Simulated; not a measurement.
**One shape, several levels: triplet HNO2**

Aim: a comparison of 6 runs (UHF/3-21G, U-wB97X/def2-TZVP, UBLYP/def2-TZVP, UCAM-B3LYP/def2-TZVP, RPA@PBE0/def2-TZVP, UCCSD(T)/def2-TZVP) of triplet HNO2. 

The results are computed with an electronic-structure code.

55 further runs of the same task are left out: 55 set aside as unsound or not needed.

**What is known from experiment.**

Nitrous acid has planar trans and cis conformers, which need separate calculations. For the ideal gas at 0 K, a reference work gives formation enthalpies from the elements of $-17.37 \pm 0.32$ kcal/mol (trans) and $-16.85 \pm 0.32$ kcal/mol (cis) [1]. Another compilation gives $-78.66$ and $-76.57$ kJ/mol, respectively, for the gas [2]; these fit room temperature rather than 0 K, since the thermal shift makes the formation enthalpy more negative by roughly 6 kJ/mol. Both place trans lower, by $0.52$ kcal/mol [1] and $2.09$ kJ/mol [2]. Zero-point energy makes the 0 K formation enthalpies less negative than static reaction energies, by roughly 5 kcal/mol. The total dipole moment of the gas-phase cis conformer is compiled as $1.423$ D [4].

Infrared spectra were taken at 11 K in solid argon, on material sublimed from electron-irradiated ice and redeposited with the argon; both conformers were identified by comparison with literature band positions [3]. The trans lines include the O–H stretch at $3568.4$ cm$^{-1}$, the N=O stretch at $1688.1$ cm$^{-1}$ and, as the lower member of a close pair, the N–O–H bend at $1263.8$ cm$^{-1}$ [3]. For cis, the N=O stretch lies at $1632.8$ cm$^{-1}$ and the N–O stretch at $850.2$ cm$^{-1}$ [3]. These are anharmonic fundamentals of a molecule held in a matrix. A harmonic calculation should place the O–H stretch higher, by roughly 200 cm$^{-1}$, mostly through anharmonicity, with a smaller contribution from the lowering of this mode by argon.

Sources

[1] a printed reference work, on enthalpies of formation of small gas molecules
[2] a printed reference work, on thermochemical data and chemical exergy of inorganic compounds
[3] "VIZSLA -- Versatile Ice Zigzag Sublimation Setup for Laboratory Astrochemistry" (2021, arXiv:2107.00445)
[4] a printed reference work, on electric dipole moments of small molecules

This is context; the session makes no direct comparison.

**1. Starting point**

HNO2: 4 atoms, total charge 0, spin state triplet. SMILES of the parent species: `O=NO`. The shape is that of a PBE0-D4/def2-TZVP optimisation. That shape belongs to the parent species and isn't relaxed for this state.

Bond lengths: O1–N2 1.162 Å, N2–O3 1.397 Å, O3–H4 0.967 Å. Angles: O1–N2–O3 111.2°, N2–O3–H4 102.9°.

**2. A single-point energy at UHF/3-21G (run 1)**

File run.yaml:

```yaml
crystal:
  periodic: [false, false, false]
  atoms:
    - {symbol: O, position_ang: [0.413650, 0.047230, 1.437260]}
    - {symbol: N, position_ang: [0.320150, -0.419400, 0.377370]}
    - {symbol: O, position_ang: [-0.362650, 0.434660, -0.492650]}
    - {symbol: H, position_ang: [-0.371140, -0.062490, -1.321980]}
basis:
  gaussian:
    orbitals: 3-21G.json
magnetization:
  spin_polarized: true
  initial_magnetization: 2
hamiltonian:
  xc: hf
accuracy: high
output: {orbitals: {seedname: orbitals}}
```

The basis set 3-21G is read from a file made from the Basis Set Exchange's data (not shown).

Launch:

```bash
$ dft run run.yaml --threads 1 --pin off --max-ram 3480MiB --events-out events.jsonl --progress --plain --runs-dir runs
```

Log:

```text
Warning: RAYON_NUM_THREADS=1 ignored (pool sized by the plan → 1); use --threads N
Functional definition: HF
  name "HF"
  exchange = exact_x
  correlation = 0
574 factors; integrals over basis functions are off by at most 6.7e-9 eV
mean field evaluation 1: about -5533.3616 eV, gradient 1.9e1 eV
mean field evaluation 2: about -5533.3696 eV, gradient 1.9e1 eV
mean field evaluation 4: about -5535.0943 eV, gradient 2.6e0 eV
mean field evaluation 8: about -5535.2688 eV, gradient 4.8e-1 eV
mean field evaluation 16: about -5535.2865 eV, gradient 1.0e-7 eV
mean field evaluation 32: about -5534.6535 eV, gradient 2.2e0 eV
mean field -5535.28652315 eV, -203.4180277738 hartree, gradient 1.4e-8 eV, S^2 2.033620; 0 other end points of the search recorded, 0 dependent functions left out
reference -5535.28652315 eV, -203.4180277738 hartree; 13, 11 occupied and 16, 18 virtual orbitals, 574 factors
Total energy: -5535.28652315 eV, -203.4180277738 hartree
```

Wall time 0.26 s (1 thread of Arm Neoverse V1, shared host).

**3. The energy at U-wB97X/def2-TZVP (run 2)**

File input.yaml:

```yaml
crystal:
  periodic: [false, false, false]
  atoms:
    - {symbol: O, position_ang: [0.413650, 0.047230, 1.437260]}
    - {symbol: N, position_ang: [0.320150, -0.419400, 0.377370]}
    - {symbol: O, position_ang: [-0.362650, 0.434660, -0.492650]}
    - {symbol: H, position_ang: [-0.371140, -0.062490, -1.321980]}
basis:
  gaussian:
    orbitals: def2-TZVP
total_charge: 0
magnetization:
  spin_polarized: true
  initial_magnetization: 2
hamiltonian:
  xc: {name: wB97X}
accuracy: high
output: {orbitals: {seedname: orbitals}}
```

Launch:

```bash
$ dft run input.yaml --threads 1 --pin off --max-ram 3480MiB --events-out events.jsonl --progress --plain --runs-dir runs
```

Log (excerpt; [...] marks lines left out):

```text
Warning: RAYON_NUM_THREADS=1 ignored (pool sized by the plan → 1); use --threads N
Functional definition: wB97X
  name "wB97X"
[...]
      + exact_x_lr(omega)
[...]
      + integral(e_c_pw_opposite_spin*poly(b97_u_opposite, 1, cos1, cos2, cos3, cos4))
1704 factors; integrals over basis functions are off by at most 3.2e-9 eV
213 factors; integrals over basis functions are off by at most 1.9e-9 eV
[...]
mean field -5596.04086821 eV, -205.6507087741 hartree, gradient 7.6e-8 eV, S^2 2.010148; 0 other end points of the search recorded, 0 dependent functions left out
reference -5596.04086658 eV, -205.6507087140 hartree; 13, 11 occupied and 86, 88 virtual orbitals, 1704 factors
Total energy: -5596.04086658 eV, -205.6507087140 hartree
```

Wall time 28 s (1 thread of Arm Neoverse V1, shared host); peak memory 0.52 GiB.

Runs 3 to 4 aren't shown in full; the table further down has their settings and results.

**4. A single-point energy at RPA@PBE0/def2-TZVP (run 5)**

Edit input.yaml of step 3 so:

```diff
@@ -10,3 +10,2 @@
     orbitals: def2-TZVP
-total_charge: 0
 magnetization:
@@ -15,4 +14,6 @@
 hamiltonian:
-  xc: {name: wB97X}
+  xc: {name: PBE0}
+correlation:
+  method: rpa
+  frozen_orbitals: {H: 0, "N": 1, O: 1}
 accuracy: high
-output: {orbitals: {seedname: orbitals}}
```

Launch:

```bash
$ dft run input.yaml --threads 1 --pin off --max-ram 3480MiB --events-out events.jsonl --progress --plain --runs-dir runs
```

Log (excerpt; [...] marks lines left out):

```text
Warning: RAYON_NUM_THREADS=1 ignored (pool sized by the plan → 1); use --threads N
Functional definition: PBE0
  name "PBE0"
[...]
1704 factors; integrals over basis functions are off by at most 3.2e-9 eV
[...]
mean field -5591.65370563 eV, -205.4894835230 hartree, gradient 5.2e-8 eV, S^2 2.009878; 0 other end points of the search recorded, 0 dependent functions left out
3 core orbitals not correlated: weight in the atoms' cores, before any rotation towards them, 1.000 or more for the frozen orbitals, at most 0.000 for the correlated occupied ones
reference -5568.85522339 eV, -204.6516547540 hartree; 10, 8 occupied and 86, 88 virtual orbitals, 1704 factors
Total energy: -5593.08754003 eV, -205.5421759653 hartree
```

Wall time 11 s (1 thread of Arm Neoverse V1, shared host); peak memory 0.34 GiB.

**5. A single-point energy at UCCSD(T)/def2-TZVP (run 6)**

File molecule.yaml:

```yaml
basis:
  gaussian:
    orbitals: def2-TZVP
crystal:
  periodic: [false, false, false]
  atoms:
    - {symbol: O, position_ang: [0.413650, 0.047230, 1.437260]}
    - {symbol: N, position_ang: [0.320150, -0.419400, 0.377370]}
    - {symbol: O, position_ang: [-0.362650, 0.434660, -0.492650]}
    - {symbol: H, position_ang: [-0.371140, -0.062490, -1.321980]}
magnetization:
  spin_polarized: true
  initial_magnetization: 2
correlation:
  method: ccsd_t
  frozen_orbitals: {H: 0, "N": 1, O: 1}
accuracy: high
scf:
  omitted_lower_state_checks: [cluster_reference, increment]
```

Launch:

```bash
$ dft run molecule.yaml --threads 1 --pin off --max-ram 3480MiB --events-out events.jsonl --progress --plain --runs-dir runs
```

Log (excerpt; [...] marks lines left out):

```text
Warning: RAYON_NUM_THREADS=1 ignored (pool sized by the plan → 1); use --threads N
Functional definition: HF
  name "HF"
[...]
1704 factors; integrals over basis functions are off by at most 3.2e-9 eV
[...]
mean field -5569.53963262 eV, -204.6768063291 hartree, gradient 1.7e-8 eV, S^2 2.047295; 0 other end points of the search recorded, 0 dependent functions left out
3 core orbitals not correlated: weight in the atoms' cores, before any rotation towards them, 1.000 or more for the frozen orbitals, at most 0.000 for the correlated occupied ones
reference -5569.53963262 eV, -204.6768063291 hartree; 10, 8 occupied and 86, 88 virtual orbitals, 1704 factors
second order -16.63558327 eV of doubles, -0.00000000 eV of singles
cycle   1  -16.53984665 eV  change    9.6e-2 eV  update   1.0e-1
[...]
cycle  25  -17.21915832 eV  change  -4.6e-10 eV  update   1.5e-9
perturbative correction -0.69116576 eV, -0.0253998732 hartree
Total energy: -5587.44995670 eV, -205.3349985991 hartree
Checks for a lower state left out: cluster_reference, increment
```

Wall time 73 s (1 thread of Arm Neoverse V1, shared host); peak memory 1.4 GiB.

**6. The series**

```
run                 level  frozen core orbitals  energy (Eh)  HOMO energy (eV)   ⟨S²⟩  wall time
  1             UHF/3-21G                     –  -203.418028            -10.60  2.034     0.26 s
  2     U-wB97X/def2-TZVP                     –  -205.650709             -8.08  2.010       28 s
  3       UBLYP/def2-TZVP                     –  -205.687103             -3.60  2.004      5.1 s
  4  UCAM-B3LYP/def2-TZVP                     –  -205.637779             -7.17  2.010      7.8 s
  5    RPA@PBE0/def2-TZVP                     3  -205.542176                 –  2.010       11 s
  6    UCCSD(T)/def2-TZVP                     3  -205.334999                 –  2.047       73 s
```

**7. Summary of results**

```
                                          quantity          value
                               run 6: total energy  -205.33500 Eh
run 6: correlation energy (3 core orbitals frozen)     -658.2 mEh
                             run 6: (T) correction     -25.40 mEh
          run 6: ⟨S²⟩ of the reference determinant          2.047
                              run 6: T1 diagnostic          0.033
```

In words: Totals of different functionals can't be ranked against each other. All runs together took 2.1 min, the longest 73 s.
